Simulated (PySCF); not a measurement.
# CaH (SMILES [CaH]) at UPBE/STO-3G

Aim: the energy change on altering one bond length of CaH at UPBE/STO-3G, from 2 runs. 

The calculation is run with PySCF 2.14.0.

11 further runs of the same task are left out: 11 set aside as unsound or not needed.

**What is known from experiment.**

**Q: Where do the lowest electronic transitions lie?**
A: Laser-induced fluorescence on a cryogenic buffer-gas beam puts the 0-0 line to $A\,^2\Pi_{1/2}$ ($J'=1/2$) at $431.274552$ THz and that to $B\,^2\Sigma^+$ ($N'=0$) at $472.026689$ THz, each within $0.00006$ THz [1]. Both are single lines from the $N''=1$, $J''=3/2$, $F''=2$ level of $X\,^2\Sigma^+$, with the hyperfine structure of the upper states unresolved [1]. They are therefore not band origins.

**Q: What are the vibrational spacings?**
A: Differences between lines of the same experiment give $37.7718$ THz for $v=0$ to $1$ in the ground state and $36.6249$ THz for $v=1$ to $2$, both at $N=1$ [1]. The $v=0$ to $1$ spacing is $38.8393$ THz in $A\,^2\Pi_{1/2}$ and $37.3022$ THz in $B\,^2\Sigma^+$ [1]. A compiled harmonic frequency for the ground state of $^{40}\mathrm{Ca}^{1}\mathrm{H}$ is $1299\ \mathrm{cm^{-1}}$ [3]. This is the number to set beside a harmonic calculation, since anharmonicity lowers the first measured spacing by about $40\ \mathrm{cm^{-1}}$.

**Q: What is known of the geometry?**
A: The compiled equilibrium bond length, from molecular spectroscopy, is $2.0020$ Å [3]. Millimetre-wave absorption, on metal vapour reacted with hydrogen atoms, gives a compiled rotational constant $B_0 = 126.7729$ GHz for the main isotopologue [4]. $B_0$ includes zero-point motion and lies about 1% below the constant of the equilibrium structure.

**Q: What is the enthalpy of formation?**
A: Compiled values for the gas, formed from the elements, are $54.7$ kcal/mol at $298.15$ K and $55$ kcal/mol at 0 K [2].

**Q: What are the electron $g$ values?**
A: The compiled values are $g_\parallel - 2 = (13 \pm 4)\times10^{-4}$ and $g_\perp - 2 = (-34 \pm 4)\times10^{-4}$ [5]. They probably come from electron spin resonance of matrix-isolated molecules rather than of the free gas, so a small matrix shift may be included. They are counted from exactly 2, so a calculated shift from the free-electron value needs about $23\times10^{-4}$ added before comparison.

Sources

[1] "Probing the limits of optical cycling in a predissociative diatomic molecule" (2023, arXiv:2306.01184)
[2] a printed reference work, on thermochemical properties of cadmium and calcium compounds
[3] a printed reference work, on spectroscopic constants of diatomic molecules
[4] a printed reference work, on millimeter-wave rotational spectroscopy of metal-containing small molecules
[5] a printed reference work, on relativistic calculation of molecular electronic g-tensors

The runs below aren't set against these values.

## Step 1: The system as given

The species is CaH (2 atoms), meant as a doublet with charge 0. SMILES: `[CaH]`. Geometry: a GFN2-xTB relaxation, a rough one for these elements and not checked as a minimum.

Bond lengths: Ca1–H2 2.030 Å.

## Step 2: The energy at UPBE/STO-3G

File calc.py:

```python
from pyscf import gto, dft

mol = gto.Mole()
mol.atom = 'Ca 0.000000 0.000000 0.000000; H 0.000000 0.000000 2.029880'
mol.basis = 'sto-3g'
mol.max_memory = 1860
mol.verbose = 4
mol.spin = 1
mol.charge = 0
mol.build()

calc0 = dft.UKS(mol, xc='pbe')
calc0.conv_tol = 1e-10
calc0.grids.level = 5
calc0.kernel()
if not calc0.converged:
    calc0 = calc0.newton().run(calc0.mo_coeff, calc0.mo_occ)

e_final = calc0.e_tot
print('E(%s) = %.9f' % ('PBE', e_final))
```

Started as:

```
$ OMP_NUM_THREADS=1 python calc.py
```

What it wrote:

```text
PySCF version 2.14.0

[INPUT] num. atoms = 2
[INPUT] num. electrons = 21
[INPUT] charge = 0
[INPUT] spin (= nelec alpha-beta = 2S) = 1
[INPUT] symmetry False subgroup None
[INPUT] Mole.unit = angstrom
[INPUT] Symbol           X                Y                Z      unit          X                Y                Z       unit  Magmom
[INPUT]  1 Ca     0.000000000000   0.000000000000   0.000000000000 AA    0.000000000000   0.000000000000   0.000000000000 Bohr   0.0
[INPUT]  2 H      0.000000000000   0.000000000000   2.029880000000 AA    0.000000000000   0.000000000000   3.835917265732 Bohr   0.0

nuclear repulsion = 5.21387678995803
number of shells = 8
number of NR pGTOs = 42
number of NR cGTOs = 14
basis = sto-3g
ecp = {}

******** <class 'pyscf.dft.uks.UKS'> ********
method = UKS
initial guess = minao
damping factor = 0
level_shift factor = 0
DIIS = <class 'pyscf.scf.diis.CDIIS'>
diis_start_cycle = 1
diis_space = 8
diis_damp = 0
SCF conv_tol = 1e-10
SCF conv_tol_grad = None
SCF max_cycles = 50
direct_scf = True
direct_scf_tol = 1e-13
number electrons alpha = 11  beta = 10
XC library pyscf.dft.libxc version 7.0.0
    S. Lehtola, C. Steigemann, M. J.T. Oliveira, and M. A.L. Marques.,  SoftwareX 7, 1–5 (2018)
XC functionals = pbe
    J. P. Perdew, K. Burke, and M. Ernzerhof.,  Phys. Rev. Lett. 77, 3865 (1996)
    J. P. Perdew, K. Burke, and M. Ernzerhof.,  Phys. Rev. Lett. 78, 1396 (1997)
    J. P. Perdew, K. Burke, and M. Ernzerhof.,  Phys. Rev. Lett. 77, 3865 (1996)
    J. P. Perdew, K. Burke, and M. Ernzerhof.,  Phys. Rev. Lett. 78, 1396 (1997)
radial grids:
    Treutler-Ahlrichs [JCP 102, 346 (1995); DOI:10.1063/1.469408] (M4) radial grids

becke partition: Becke, JCP 88, 2547 (1988); DOI:10.1063/1.454033
pruning grids: <function nwchem_prune>
grids dens level: 5
symmetrized grids: False
atomic radii adjust function: <function treutler_atomic_radii_adjust>
small_rho_cutoff = 0
Set gradient conv threshold to 1e-05
tot grids = 68280
init E= -670.52340392963
[... the frontier-level lines of each cycle are left out ...]

cycle= 1 E= -670.963970144597  delta_E= -0.441  |g|= 0.138  |ddm|= 1.39
cycle= 2 E= -670.899947758551  delta_E= 0.064  |g|= 0.226  |ddm|=  1.2
cycle= 3 E= -670.996379741003  delta_E= -0.0964  |g|= 0.00665  |ddm|= 0.792
cycle= 4 E= -670.996465651693  delta_E= -8.59e-05  |g|= 0.00217  |ddm|= 0.0385
cycle= 5 E= -670.996475220284  delta_E= -9.57e-06  |g|= 0.000412  |ddm|= 0.0082
cycle= 6 E= -670.996475643628  delta_E= -4.23e-07  |g|= 0.000105  |ddm|= 0.00229
cycle= 7 E= -670.996475664609  delta_E= -2.1e-08  |g|= 7.01e-06  |ddm|= 0.000503
cycle= 8 E= -670.996475664689  delta_E= -8.03e-11  |g|= 1.67e-06  |ddm|= 3.36e-05
Extra cycle  E= -670.996475664683  delta_E= 5.46e-12  |g|= 2.5e-06  |ddm|= 1.36e-05
converged SCF energy = -670.996475664683  <S^2> = 0.753785  2S+1 = 2.0037814
E(PBE) = -670.996475665
```

Wall time 1.4 s (1 thread of Intel Xeon Platinum 8488C (Sapphire Rapids), shared host); peak memory 0.16 GiB.

## Step 3: The distorted shape

File geometry.xyz:

```xyz
2
CaH
Ca     0.000000     0.000000    -3.653820
H      0.000000     0.000000     2.029880
```

File calc.py:

```python
from pyscf import gto, dft

molecule = gto.M(
    atom='geometry.xyz',
    spin=1,
    max_memory=1860,
    verbose=4,
    basis='sto-3g',
)

calc0 = dft.UKS(molecule)
calc0.xc = 'pbe'
calc0.grids.level = 5
calc0.conv_tol = 1e-10
calc0.kernel()
if not calc0.converged:
    calc0 = calc0.newton().run(calc0.mo_coeff, calc0.mo_occ)

etot = calc0.e_tot
print('E(%s) = %.9f' % ('PBE', etot))
```

Started as:

```
$ OMP_NUM_THREADS=1 python calc.py
```

What it wrote:

```text
PySCF version 2.14.0

[INPUT] num. atoms = 2
[INPUT] num. electrons = 21
[INPUT] charge = 0
[INPUT] spin (= nelec alpha-beta = 2S) = 1
[INPUT] symmetry False subgroup None
[INPUT] Mole.unit = angstrom
[INPUT] Symbol           X                Y                Z      unit          X                Y                Z       unit  Magmom
[INPUT]  1 Ca     0.000000000000   0.000000000000  -3.653820000000 AA    0.000000000000   0.000000000000  -6.904719108458 Bohr   0.0
[INPUT]  2 H      0.000000000000   0.000000000000   2.029880000000 AA    0.000000000000   0.000000000000   3.835917265732 Bohr   0.0

nuclear repulsion = 1.86208705920439
number of shells = 8
number of NR pGTOs = 42
number of NR cGTOs = 14
basis = sto-3g
ecp = {}

******** <class 'pyscf.dft.uks.UKS'> ********
method = UKS
initial guess = minao
damping factor = 0
level_shift factor = 0
DIIS = <class 'pyscf.scf.diis.CDIIS'>
diis_start_cycle = 1
diis_space = 8
diis_damp = 0
SCF conv_tol = 1e-10
SCF conv_tol_grad = None
SCF max_cycles = 50
direct_scf = True
direct_scf_tol = 1e-13
number electrons alpha = 11  beta = 10
XC library pyscf.dft.libxc version 7.0.0
    S. Lehtola, C. Steigemann, M. J.T. Oliveira, and M. A.L. Marques.,  SoftwareX 7, 1–5 (2018)
XC functionals = pbe
    J. P. Perdew, K. Burke, and M. Ernzerhof.,  Phys. Rev. Lett. 77, 3865 (1996)
    J. P. Perdew, K. Burke, and M. Ernzerhof.,  Phys. Rev. Lett. 78, 1396 (1997)
    J. P. Perdew, K. Burke, and M. Ernzerhof.,  Phys. Rev. Lett. 77, 3865 (1996)
    J. P. Perdew, K. Burke, and M. Ernzerhof.,  Phys. Rev. Lett. 78, 1396 (1997)
radial grids:
    Treutler-Ahlrichs [JCP 102, 346 (1995); DOI:10.1063/1.469408] (M4) radial grids

[... 100 lines left out ...]
WARN: HOMO -0.00616883175485618 >= LUMO -0.0113541688939686
[... 38 lines left out ...]
converged SCF energy = -670.943238120675  <S^2> = 0.75  2S+1 = 2
E(PBE) = -670.943238121
```

It took 2.8 s on 1 thread of Intel Xeon Platinum 8488C (Sapphire Rapids), shared host; peak memory 0.16 GiB.

## Step 4: Summary of results

Level: UPBE/STO-3G.

| quantity | value |
| --- | --- |
| first shape: total energy | -670.99648 Eh |
| first shape: dipole moment | 1.38 D |
| first shape: HOMO energy (highest over α and β) | -1.66 eV |
| first shape: LUMO energy (lowest over α and β) | -0.43 eV |
| first shape: ⟨S²⟩ | 0.754 |
| distorted shape: total energy | -670.94324 Eh |
| distorted shape: dipole moment | 0.00 D |
| distorted shape: HOMO energy (highest over α and β) | -2.39 eV |
| distorted shape: LUMO energy (lowest over α and β) | 1.56 eV |
| distorted shape: ⟨S²⟩ | 0.750 |
| energy change with the Ca1–H2 bond stretched from 2.030 to 5.684 Å | 1.449 eV |

What this shows: With the Ca1–H2 bond stretched from 2.030 to 5.684 Å the energy rises by 1.45 eV (140 kJ/mol). The first shape isn't relaxed at this level, so the change isn't measured from a minimum. The minimal basis adds a large error of its own.
